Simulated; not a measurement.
# GaAs: C on an As site

What does a C on an As site cost in GaAs, and how do its neighbours move? It is set in a cell of 32 host atoms, in the charges 0, -1.

Program: an electronic-structure code. Level of theory: DFT PBEsol, scalar-relativistic, plane waves, PAW. These are calculated values, not measurements.

**The experiment to reproduce.**

A printed reference work, textbook reports, for a bulk crystal of GaAs at 298 K: lattice constant a 5.65325 ± 0.00002 Å.

The runs below are set against these values where they give the same quantity.

## 1. Starting point

It takes space group F-43m (No. 216, cubic). Conventional cell: a = 5.750 Å, b = 5.750 Å, c = 5.750 Å, α = 90.00°, β = 90.00°, γ = 90.00°. Ga (site symmetry -43m) is surrounded by 4 As at 2.49 Å. As (site symmetry -43m) is surrounded by 4 Ga at 2.49 Å.

Structure file:

```xyz
2
Lattice="0.0000 2.8751 2.8751 2.8751 0.0000 2.8751 2.8751 2.8751 0.0000" Properties=species:S:1:pos:R:3 pbc="T T T"
Ga    0.0000    0.0000    0.0000
As    4.3126    4.3126    4.3126
```

Source of the structure: the Materials Project (structure only).

## 2. Probe: one point at the start

File input.yaml:

```yaml
crystal:
  lattice:
    - [0.0, 2.87509105, 2.87509105]
    - [2.87509105, 0.0, 2.87509105]
    - [2.87509105, 2.87509105, 0.0]
  atoms:
    - { symbol: Ga, position: [0.0, 0.0, 0.0] }
    - { symbol: As, position: [0.75, 0.75, 0.75] }
basis:
  ecutwfc: 420
kpoints:
  mp_grid: { grid: [6, 6, 6] }
hamiltonian:
  xc: pbesol
scf:
  occupations: { method: gaussian, width: 0.1 }
output:
  forces: true
  stress: true
  eigenvalues: true
```

The run is started by

```console
> dft run input.yaml --threads 4 --pin off --max-ram 8192MiB --backend cpu --events-out ev --progress --plain --runs-dir out
```

Output, cut to the lines that bear on the results:

```text
Warning: RAYON_NUM_THREADS=4 ignored (pool sized by the plan → 4); use --threads N
[...]
Pseudopotentials: kind: paw
Pseudopotential: Ga, paw, valence charge 13, recommended cutoff 420 eV (normal), Ga.paw
Pseudopotential: As, paw, valence charge 15, recommended cutoff 420 eV (normal), As.paw
Functional definition: PBEsol
[...]
Crystal: 2 atoms, lattice volume = 47.532 Å³
Basis set: ecut = 420 eV, 941 PW (Γ), exchange–correlation on 60×60×60 points (8 copies of the dense FFT grid, shifted against one another)
Bands: 18, of which v1, the nominal top of the filled ones, is band 14 counted from 1 (13 counted from 0)
Symmetry: 24 space group operations
Space group: F-43m (ITA 216), of the structure as read, at distance tolerance 3.6e-5 Å
[...]
SCF converged after 6 iterations
Free energy (F): -8556.811889 eV
[...]
E sigma→0 (E₀):  -8556.811515 eV
Entropy (-TS):   -0.000749 eV (-0.375 meV/atom)
Fermi energy:    7.456700 eV
[...]
--- Forces (eV/Å), atoms counted from 1 ---
  atom   1  Ga    -0.00000000     0.00000000    -0.00000000
  atom   2  As     0.00000000    -0.00000000    -0.00000000
[...]
--- Stress (GPa, compression-positive) ---
       -2.905627      -0.000000      -0.000000
       -0.000000      -2.905627       0.000000
       -0.000000       0.000000      -2.905627
  P = ⅓ Tr σ = -2.9056 GPa (-29.056 kbar)
--- Band table (eV; the first three rows and the last of 16) ---
  k-point 0: bands = ["-27.7195", "-27.7195", "-27.7195", "-27.7113", "-27.7113", "-7.3240", "-7.3240", "-7.3240", "-7.2566", "-7.2566", "-5.0118", "7.3879", "7.3879", "7.3879", "7.4574", "11.0660", "11.0660", "11.0660"]
[...]
```

Run time: 0.38 s. Hardware: 4 threads of Intel Xeon 6975P-C (Granite Rapids), shared host; peak memory 0.38 GiB.

From the probe: pressure -2.9 GPa, largest force 0.00 eV/Å, gap on this mesh 0.07 eV. The gap decides the next run's mesh: 10×10×10 points and a smearing of 0.01 eV.

## 3. Full relaxation

Edit input.yaml of step 2 so:

```diff
@@ -11,3 +11,3 @@
 kpoints:
-  mp_grid: { grid: [6, 6, 6] }
+  mp_grid: { grid: [10, 10, 10] }
 hamiltonian:
@@ -15,3 +15,3 @@
 scf:
-  occupations: { method: gaussian, width: 0.1 }
+  occupations: { method: gaussian, width: 0.01 }
 output:
@@ -20 +20,6 @@
   eigenvalues: true
+relax:
+  adjacent_minimum: "off"
+  f_tol: 0.005
+  max_steps: 80
+  cell: { stress_tol: 0.05 }
```

The run is started by

```console
> dft run input.yaml --threads 4 --pin off --max-ram 8192MiB --backend cpu --events-out ev --progress --plain --runs-dir out
```

Output:

```text
Warning: RAYON_NUM_THREADS=4 ignored (pool sized by the plan → 4); use --threads N
Engine: dft, x86_64-unknown-linux-gnu
[... 4 set-up lines as earlier in the session ...]
  exchange = pbesol_x
  correlation = pbesol_c
Crystal: 2 atoms, lattice volume = 47.532 Å³
Basis set: ecut = 420 eV, 941 PW (Γ), exchange–correlation on 60×60×60 points (8 copies of the dense FFT grid, shifted against one another)
Bands: 18, of which v1, the nominal top of the filled ones, is band 14 counted from 1 (13 counted from 0)
[... 2 set-up lines as earlier in the session ...]
k-points: 47 of 1000 (time reversal used)
Non-local potential: Ga, projectors of the file, l = 0: 2, l = 1: 2, l = 2: 3, l = 3: 1
Non-local potential: As, projectors of the file, l = 0: 2, l = 1: 2, l = 2: 3, l = 3: 1
PAW form: soft (Blöchl's): semilocal exchange-correlation on the pseudo side does not see the compensation charge
PAW frozen core: Ga, regenerated for the run's functional, and the local potential with it (the file was generated under x = pbe(κ = 0.804, μ = 0.2195149727645171), c = pbe(β = 0.06672455060314922))
PAW frozen core: As, regenerated for the run's functional, and the local potential with it (the file was generated under x = pbe(κ = 0.804, μ = 0.2195149727645171), c = pbe(β = 0.06672455060314922))
PAW one-centre angular grid: Ga, 590 points (default); XC on 64 Gauss nodes
PAW one-centre angular grid: As, 590 points (default); XC on 64 Gauss nodes
Initial density: superposition of atomic densities (neutral atoms: chi_scale 0, normalization atom), corrected by the library's trained network
Initial wavefunctions: pseudopotential atomic-orbital guess
Functional: x = pbesol(κ = 0.804, μ = 0.12345679012345678), c = pbesol(β = 0.046)
SCF iter   1: F=—  HF=-8556.840425 eV  |F-HF|=—  |Δ(HF+E_count)|=         —  Δρ=3.40e-3  dr2=9.11e-3  ethr=1.77e-3  ⟨swp⟩=6.0  Hψ=3938  notcnv=0
preconditioner: auto → none  [insulator: Δε(μ)=0.058 eV  Ē_g=15.163 eV  σ=0.010 eV  W_gap=1.00  n_scr=14 (ndim 8)  ℏωp=22.9 eV  f_vac=0.105  D(μ)=0.00/eV (n_scr^D=0)  ε∞_Penn≈3.3]
SCF iter   2: F=—  HF=-8556.837264 eV  |F-HF|=—  |Δ(HF+E_count)|=   3.16e-3  Δρ=1.15e-3  dr2=6.42e-4  ethr=3.25e-5  ⟨swp⟩=2.3  Hψ=1637  notcnv=0
SCF iter   3: F=—  HF=-8556.837306 eV  |F-HF|=—  |Δ(HF+E_count)|=   4.21e-5  Δρ=4.42e-4  dr2=1.04e-4  ethr=2.29e-6  ⟨swp⟩=2.0  Hψ=1469  notcnv=0
SCF iter   4: F=—  HF=-8556.837314 eV  |F-HF|=—  |Δ(HF+E_count)|=   7.38e-6  Δρ=2.07e-4  dr2=1.31e-5  ethr=3.72e-7  ⟨swp⟩=2.0  Hψ=1447  notcnv=0
SCF iter   5: F=—  HF=-8556.837326 eV  |F-HF|=—  |Δ(HF+E_count)|=   1.28e-5  Δρ=3.98e-5  dr2=4.47e-7  ethr=4.69e-8  ⟨swp⟩=2.0  Hψ=1269  notcnv=0
SCF iter   6: F=-8556.837327 eV  HF=-8556.837327 eV  |F-HF|=4.39e-9  |Δ(HF+E_count)|=   4.44e-7  Δρ=4.38e-6  dr2=6.06e-9  ethr=3.57e-10  ⟨swp⟩=5.1  Hψ=3657  notcnv=0
SCF 1 converged in 6 iterations: F = -8556.837327 eV  dr2 = 6.06e-9
relax step   1: F+E_penalty+E_count = -8556.83732673 eV  Δ(F+E_penalty+E_count) = +0.000e0 eV  max|allowed force component| = 1.399e-16 eV/Å  Δτ_max = 0.0000 Å  P = -2.971 GPa  Ω = 47.532 Å³  (6 SCF iters, dr2 threshold 1.00e-7 eV, accepted)
[... 12 lines left out ...]
relax step   2: F+E_penalty+E_count = -8556.85884783 eV  Δ(F+E_penalty+E_count) = -2.152e-2 eV  max|allowed force component| = 3.867e-17 eV/Å  Δτ_max = 0.0000 Å  P = -0.439 GPa  Ω = 45.600 Å³  energy of the carried Pulay correction = +3.478e-4 eV  (5 SCF iters, dr2 threshold 2.00e-7 eV, accepted)
[... 20 lines left out ...]
relax step   4: F+E_penalty+E_count = -8556.85891084 eV  Δ(F+E_penalty+E_count) = +3.950e-4 eV  max|allowed force component| = 4.568e-17 eV/Å  Δτ_max = 0.0000 Å  P = +0.040 GPa  Ω = 45.281 Å³  stress off target by 4.04e-2 GPa  SCF on the basis re-selected at this cell (its energy is not comparable with the rows above)  (6 SCF iters)
[... 1 line left out ...]
SCF converged after 6 iterations
Free energy (F): -8556.858911 eV
Harris-Foulkes:  -8556.858911 eV  (|F-HF|=3.64e-12)
Internal energy: -8556.858911 eV  (E = F + TS)
E sigma→0 (E₀):  -8556.858911 eV
Fermi energy:    8.231645 eV
--- Per-component energies (eV) ---
  E_band       = -316.977091
  E_kinetic    = 219.360311
  E_local      = -3922.110597  (includes V_loc(G=0)·N_el)
  E_nonlocal   = -242.304892
  E_hartree    = 1973.019012
  E_xc         = -147.231758
  E_vxc        = -137.416392  (∫ρ·V_xc dr)
  E_paw        = -3742.720979  (= ΣΔE_a)
  E_vpaw       = -180.543370  (= ΣTr[D̂ρ^β])
  E_aug_tail   = -0.000137  (compensation charges beyond the density's cutoff)
  E_ewald      = -2696.699278
  E_core_change = 1.829407  (= ΣΔE_core)
  E_smearing   = -0.000000  (= −TS)
  E_closure    = 0.000000  (closes the sum)
  Σ components = -8556.858911   (vs F -8556.858911, Δ=0.00e0)
--- Forces (eV/Å), atoms counted from 1 ---
  atom   1  Ga    -0.00000000    -0.00000000     0.00000000
  atom   2  As     0.00000000    -0.00000000    -0.00000000
  max |Σ_I F_I| component: 7.52e-17 eV/Å
--- Stress (GPa, compression-positive) ---
        0.040418       0.000000       0.000000
        0.000000       0.040418       0.000000
        0.000000       0.000000       0.040418
  P = ⅓ Tr σ = 0.0404 GPa (0.404 kbar)
--- Band table (eV; the first three rows and the last of 47) ---
  k-point 0: bands = ["-27.1484", "-27.1484", "-27.1484", "-27.1385", "-27.1385", "-6.7601", "-6.7601", "-6.7601", "-6.6813", "-6.6813", "-4.7173", "8.0189", "8.0189", "8.0189", "8.4441", "11.7192", "11.7192", "11.7192"]
  k-point 1: bands = ["-27.1483", "-27.1483", "-27.1483", "-27.1384", "-27.1384", "-6.7692", "-6.7577", "-6.7577", "-6.6814", "-6.6814", "-4.5996", "6.4793", "7.8595", "7.8595", "9.4331", "11.9532", "11.9552", "11.9552"]
  k-point 2: bands = ["-27.1483", "-27.1481", "-27.1481", "-27.1384", "-27.1384", "-6.7913", "-6.7520", "-6.7520", "-6.6814", "-6.6814", "-4.2618", "4.6975", "7.5164", "7.5164", "9.5338", "12.4144", "12.4144", "13.0993"]
  k-point 46: bands = ["-27.1483", "-27.1474", "-27.1466", "-27.1386", "-27.1378", "-6.8615", "-6.7268", "-6.7156", "-6.6938", "-6.6764", "-2.1634", "1.3618", "4.5348", "4.7075", "11.8493", "12.0085", "14.2507", "14.6381"]
--- Relaxed structure (3 steps of the walk, 3 accepted, 1 SCFs on fresh bases) ---
  F+E_penalty+E_count = -8556.85891084 eV   max|allowed force component| = 4.568e-17 eV/Å   (the final SCF, on the basis selected at the relaxed cell)
  cell:  # Å, volume = 45.2812 Å³
    - [1.4681040669780419e-33, 2.8289764101095765, 2.8289764101095765]
    - [2.8289764101095765, 8.550671192702912e-33, 2.8289764101095765]
    - [2.8289764101095765, 2.8289764101095765, 7.694011769672341e-33]
  atoms:
    - { symbol: Ga, position: [1.1904103020800506e-33, -1.3160104511858005e-33, -1.1401702424377507e-33] }
    - { symbol: As, position: [0.7499999999999999, 0.7499999999999999, 0.7499999999999999] }
```

Run time: 3.6 s. Hardware: 4 threads of Intel Xeon 6975P-C (Granite Rapids), shared host; peak memory 0.46 GiB.

Step by step:

| step | E - E(step 1) (eV/cell) | largest force component (eV/Å) | pressure (GPa) | volume (Å³) |
| --- | --- | --- | --- | --- |
| 1 | 0.0000 | 0.0000 | -2.97 | 47.53 |
| 2 | -0.0215 | 0.0000 | -0.44 | 45.60 |
| 3 | -0.0220 | 0.0000 | 0.04 | 45.28 |
| 4 | -0.0216 | 0.0000 | 0.04 | 45.28 |

Step 1 is the start. Step 4 repeats the geometry before it on a plane-wave basis chosen anew for that cell, so its energy need not be comparable with the rows above.

Lengths and angles in the start's conventional setting:

|  | before | after | change |
| --- | --- | --- | --- |
| a (Å) | 5.750 | 5.658 | -1.6 % |
| b (Å) | 5.750 | 5.658 | -1.6 % |
| c (Å) | 5.750 | 5.658 | -1.6 % |
| volume (Å³/atom) | 23.77 | 22.64 | -4.7 % |
| shortest distance (Å) | 2.490 | 2.450 | -1.6 % |
| space group (0.01 Å) | F-43m | F-43m | same |

The run keeps the 24 symmetry operations of the start, so it could not have lowered the symmetry.

## 4. The gap over the whole zone of the host

File input.yaml:

```yaml
crystal:
  lattice:
    - [0.0, 2.8289764101, 2.8289764101]
    - [2.8289764101, 0.0, 2.8289764101]
    - [2.8289764101, 2.8289764101, 0.0]
  atoms:
    - { symbol: Ga, position: [0.0, 0.0, 0.0] }
    - { symbol: As, position: [0.75, 0.75, 0.75] }
basis:
  ecutwfc: 420
  xc_grid: 2
kpoints:
  mp_grid: { grid: [10, 10, 10] }
  band_path: { path: [VBM, CBM], npoints: 2 }
hamiltonian:
  xc: pbesol
scf:
  occupations: { method: gaussian, width: 0.02 }
output:
  forces: true
  stress: true
  eigenvalues: true
```

The run is started by

```console
> dft run input.yaml --threads 4 --pin off --max-ram 8192MiB --backend cpu --events-out ev --progress --plain --runs-dir out
```

Output, cut to the lines that bear on the results:

```text
Warning: RAYON_NUM_THREADS=4 ignored (pool sized by the plan → 4); use --threads N
[...]
[... 4 set-up lines as earlier in the session ...]
[...]
Crystal: 2 atoms, lattice volume = 45.281 Å³
[...]
  atom   2  As     0.00000000    -0.00000000    -0.00000000
[...]
--- Stress (GPa, compression-positive) ---
        0.040338       0.000000      -0.000000
        0.000000       0.040338       0.000000
       -0.000000       0.000000       0.040338
  P = ⅓ Tr σ = 0.0403 GPa (0.403 kbar)
--- Band table (eV; the first three rows and the last of 47) ---
  k-point 0: bands = ["-27.1482", "-27.1482", "-27.1482", "-27.1383", "-27.1383", "-6.7599", "-6.7599", "-6.7599", "-6.6811", "-6.6811", "-4.7172", "8.0189", "8.0189", "8.0189", "8.4442", "11.7193", "11.7193", "11.7193"]
[...]
```

Wall time 1.2 s (4 threads of Intel Xeon 6975P-C (Granite Rapids), shared host); peak memory 0.42 GiB.

bands.tsv puts the valence top at k = (0.000, 0.000, 0.000) and the conduction bottom at (0.000, 0.000, 0.000) (fractions of the reciprocal vectors), 0.425 eV apart.

## 5. Screening of the host, by linear response

File input.yaml:

```yaml
crystal:
  lattice:
    - [0.0, 2.8289764101, 2.8289764101]
    - [2.8289764101, 0.0, 2.8289764101]
    - [2.8289764101, 2.8289764101, 0.0]
  atoms:
    - { symbol: Ga, position: [0.0, 0.0, 0.0] }
    - { symbol: As, position: [0.75, 0.75, 0.75] }
basis:
  ecutwfc: 420
kpoints:
  mp_grid: { grid: [8, 8, 8] }
hamiltonian:
  xc: pbesol
scf:
  occupations: { method: fixed }
output: {}
phonons:
  method: dfpt
  dielectric: true
  rigid_motions: translations
```

The run is started by

```console
> dft run input.yaml --threads 4 --pin off --max-ram 8192MiB --backend cpu --events-out ev --progress --plain --runs-dir out
```

Output:

```text
Warning: RAYON_NUM_THREADS=4 ignored (pool sized by the plan → 4); use --threads N
[... 7 set-up lines as earlier in the session ...]
Crystal: 2 atoms, lattice volume = 45.281 Å³
Basis set: ecut = 420 eV, 893 PW (Γ), exchange–correlation on 54×54×54 points (8 copies of the dense FFT grid, shifted against one another)
Bands: 18, of which v1, the nominal top of the filled ones, is band 14 counted from 1 (13 counted from 0)
[... 1 set-up line as earlier in the session ...]
k-points: 95 of 512 (irreducible under 4 space group operations, time reversal used)
[... 10 set-up lines as earlier in the session ...]
SCF iter   1: F=—  HF=-8556.857989 eV  |F-HF|=—  |Δ(HF+E_count)|=         —  Δρ=3.22e-3  dr2=7.66e-3  ethr=1.77e-3  ⟨swp⟩=4.8  Hψ=7154  notcnv=0  defer=146
preconditioner: auto → none  [insulator: Δε(μ)=0.412 eV  Ē_g=15.391 eV  n_scr=14 (ndim 8)  ℏωp=23.4 eV  f_vac=0.089  ε∞_Penn≈3.3]
SCF iter   2: F=—  HF=-8556.854833 eV  |F-HF|=—  |Δ(HF+E_count)|=   3.16e-3  Δρ=1.17e-3  dr2=5.98e-4  ethr=2.74e-5  ⟨swp⟩=2.3  Hψ=3253  notcnv=0  defer=179
SCF iter   3: F=—  HF=-8556.854849 eV  |F-HF|=—  |Δ(HF+E_count)|=   1.64e-5  Δρ=4.39e-4  dr2=9.05e-5  ethr=2.13e-6  ⟨swp⟩=2.0  Hψ=2765  notcnv=0  defer=180
SCF iter   4: F=—  HF=-8556.854852 eV  |F-HF|=—  |Δ(HF+E_count)|=   2.17e-6  Δρ=2.09e-4  dr2=1.21e-5  ethr=3.23e-7  ⟨swp⟩=2.0  Hψ=2695  notcnv=0  defer=178
SCF iter   5: F=—  HF=-8556.854853 eV  |F-HF|=—  |Δ(HF+E_count)|=   1.40e-6  Δρ=3.92e-5  dr2=3.89e-7  ethr=4.34e-8  ⟨swp⟩=2.0  Hψ=2565  notcnv=0
SCF iter   6: F=—  HF=-8556.854855 eV  |F-HF|=—  |Δ(HF+E_count)|=   1.94e-6  Δρ=3.53e-6  dr2=4.23e-9  ethr=1.39e-9  ⟨swp⟩=2.0  Hψ=2075  notcnv=0
SCF iter   7: F=—  HF=-8556.854855 eV  |F-HF|=—  |Δ(HF+E_count)|=  7.29e-10  Δρ=9.99e-7  dr2=2.32e-10  ethr=1.51e-11  ⟨swp⟩=2.0  Hψ=3040  notcnv=0
SCF iter   8: F=-8556.854855 eV  HF=-8556.854855 eV  |F-HF|=9.09e-12  |Δ(HF+E_count)|=  4.38e-10  Δρ=1.82e-7  dr2=7.01e-12  ethr=1.00e-12  ⟨swp⟩=6.9  Hψ=9097  notcnv=0
SCF 1 converged in 8 iterations: F = -8556.854855 eV  dr2 = 7.01e-12
DFPT response loops at Γ: preconditioner auto → none (the input reference at scf.mixing.eps_inf says where Resta's filter doesn't serve); β = 0.50; Broyden in place of MSR1
── the response to a field inside a basis, on 10×10×10 k-points: an SCF that follows is theirs, and a resumed run solves both again ──
Bands: 15, of which v1, the nominal top of the filled ones, is band 14 counted from 1 (13 counted from 0)
k-points: 110
Initial density: handed on by an earlier stage of this run
Initial wavefunctions: pseudopotential atomic-orbital guess (no wavefunctions were taken with the density)
Eigensolver: Dense (110 Hₖ)
SCF iter   1: F=—  HF=-8556.858078 eV  |F-HF|=—  |Δ(HF+E_count)|=         —  Δρ=2.05e-4  dr2=2.32e-5  ethr=1.00e-1
preconditioner: auto → none  [insulator: Δε(μ)=0.453 eV  Ē_g=12.961 eV  n_scr=14 (ndim 8)  ℏωp=23.4 eV  f_vac=0.071  ε∞_Penn≈4.3]
SCF iter   2: F=—  HF=-8556.858071 eV  |F-HF|=—  |Δ(HF+E_count)|=   6.87e-6  Δρ=1.07e-4  dr2=3.03e-6  ethr=8.29e-8
SCF iter   3: F=—  HF=-8556.858071 eV  |F-HF|=—  |Δ(HF+E_count)|=   1.81e-7  Δρ=3.34e-5  dr2=4.08e-7  ethr=1.08e-8
SCF iter   4: F=-8556.858071 eV  HF=-8556.858071 eV  |F-HF|=1.78e-8  |Δ(HF+E_count)|=   1.09e-8  Δρ=4.78e-6  dr2=1.07e-8  ethr=1.46e-9
SCF 1 converged in 4 iterations: F = -8556.858071 eV  dr2 = 1.07e-8
DFPT response loops at Γ: mixed as the last ones told, above
WARN: field response: ε∞ stands inside a basis, on 10×10×10 points; the force constants stand on the 8×8×8 k-mesh, whose period is 8.69 times the interband length at k = (0.0000, 0.0000, 0.0000), direct gap 0.425 eV, under 14: take them and everything formed from them as unconverged, and compare with a denser kpoints.mp_grid
SCF converged after 8 iterations
Free energy (F): -8556.854855 eV
Harris-Foulkes:  -8556.854855 eV  (|F-HF|=9.09e-12)
Internal energy: -8556.854855 eV  (E = F + TS)
E sigma→0 (E₀):  -8556.854855 eV
Fermi energy:    8.020788 eV
--- Per-component energies (eV) ---
  E_band       = -316.933918
  E_kinetic    = 219.371060
  E_local      = -3922.182427  (includes V_loc(G=0)·N_el)
  E_nonlocal   = -242.275850
  E_hartree    = 1973.089683
  E_xc         = -147.221760
  E_vxc        = -137.405957  (∫ρ·V_xc dr)
  E_paw        = -3742.765553  (= ΣΔE_a)
  E_vpaw       = -180.619794  (= ΣTr[D̂ρ^β])
  E_aug_tail   = -0.000137  (compensation charges beyond the density's cutoff)
  E_ewald      = -2696.699278
  E_core_change = 1.829407  (= ΣΔE_core)
  E_smearing   = -0.000000  (= −TS)
  E_closure    = 0.000000  (closes the sum)
  Σ components = -8556.854855   (vs F -8556.854855, Δ=0.00e0)
--- Band table (eV; the first three rows and the last of 95) ---
  k-point 0: bands = ["-27.1444", "-27.1444", "-27.1444", "-27.1345", "-27.1345", "-6.7612", "-6.7612", "-6.7612", "-6.6825", "-6.6825", "-4.7156", "8.0208", "8.0208", "8.0208", "8.4453", "11.7196", "11.7196", "11.7196"]
  k-point 1: bands = ["-27.1444", "-27.1443", "-27.1443", "-27.1345", "-27.1345", "-6.7750", "-6.7577", "-6.7577", "-6.6827", "-6.6827", "-4.5328", "6.0304", "7.7839", "7.7839", "9.5473", "12.0677", "12.0677", "12.1537"]
  k-point 2: bands = ["-27.1443", "-27.1440", "-27.1440", "-27.1344", "-27.1344", "-6.8050", "-6.7499", "-6.7499", "-6.6822", "-6.6822", "-4.0227", "3.8596", "7.3415", "7.3415", "9.3986", "12.5825", "12.5825", "13.8836"]
  k-point 94: bands = ["-27.1442", "-27.1438", "-27.1426", "-27.1347", "-27.1339", "-6.8611", "-6.7298", "-6.7170", "-6.6932", "-6.6789", "-2.1554", "1.3827", "4.4634", "4.6550", "12.6043", "12.6495", "13.3586", "13.9717"]
--- Phonons (Γ-DFPT): 2 representative perturbations + reference, on 95 of 512 k-points (Σ response iterations 6) ---
  k mesh reduced under 4 symmetry operations, with k and −k counted as one. Each operation leaves every solved perturbation unchanged. A smaller set is not considered because the run solves the response to a homogeneous field
  ASR residual: 1.811e-5 → 0.000e0 eV/Å²; symmetrization residual: 9.595e-6 eV/Å²
  ASR residual per site (eV/Å²): 1.81e-5 5.58e-6
  Γ frequencies (cm⁻¹): 0.00 0.00 0.00 262.89 262.89 262.89
  ε∞ (high-frequency dielectric tensor):
       14.247463     0.000000     0.000000
        0.000000    14.247463     0.000000
        0.000000     0.000000    14.247463
  ε⁰ (static dielectric tensor: ions relaxed, cell fixed):
       16.195214     0.000000     0.000000
        0.000000    16.195214     0.000000
        0.000000     0.000000    16.195214
  ε⁰ − ε∞ (ionic part):
        1.947751     0.000000     0.000000
        0.000000     1.947751    -0.000000
        0.000000    -0.000000     1.947751
  softest optical mode at Γ: 262.89 cm⁻¹; the repairs (sum rule, projections) moved no ω² at Γ by more than (0.54 cm⁻¹)²
  Born effective charges Z* (e; rows j = field, columns β = displacement):
    site 0:
         2.11509    0.00000    0.00000
        -0.00000    2.11509    0.00000
        -0.00000   -0.00000    2.11509
    site 1:
        -2.11509   -0.00000   -0.00000
         0.00000   -2.11509   -0.00000
         0.00000    0.00000   -2.11509
  Z* charge neutrality: 3.860e-5 e pre-enforcement
  solved inside a basis spanned on kpoints, on 10×10×10 k-points transformed towards the longest dipole: ε∞ is read to err by 4.1e-2, Z* by 1.6e-2 e (field_mesh: kpoints solves on kpoints); Z* is corrected for what the basis lacks
  optical modes at Γ without the LO–TO term, one row a degenerate level:
      ω (cm⁻¹)  modes    IR ((D/Å)²/amu)
        262.89      3             8.5736
  optical modes at Γ + LO–TO along q̂ = [1.0000, 0.0000, 0.0000]:
      ω (cm⁻¹)  modes    IR ((D/Å)²/amu)
        262.89      2             5.7157
        280.28      1             2.8579
  optical modes at Γ + LO–TO along q̂ = [0.0000, 1.0000, 0.0000]:
      ω (cm⁻¹)  modes    IR ((D/Å)²/amu)
        262.89      2             5.7157
        280.28      1             2.8579
  optical modes at Γ + LO–TO along q̂ = [0.0000, 0.0000, 1.0000]:
      ω (cm⁻¹)  modes    IR ((D/Å)²/amu)
        262.89      2             5.7157
        280.28      1             2.8579
```

Wall time 12 s (4 threads of Intel Xeon 6975P-C (Granite Rapids), shared host); peak memory 0.77 GiB.

The static tensor (mean 16.20) goes into the defect inputs, where it screens the image charges.

[end of part 1 of 3]
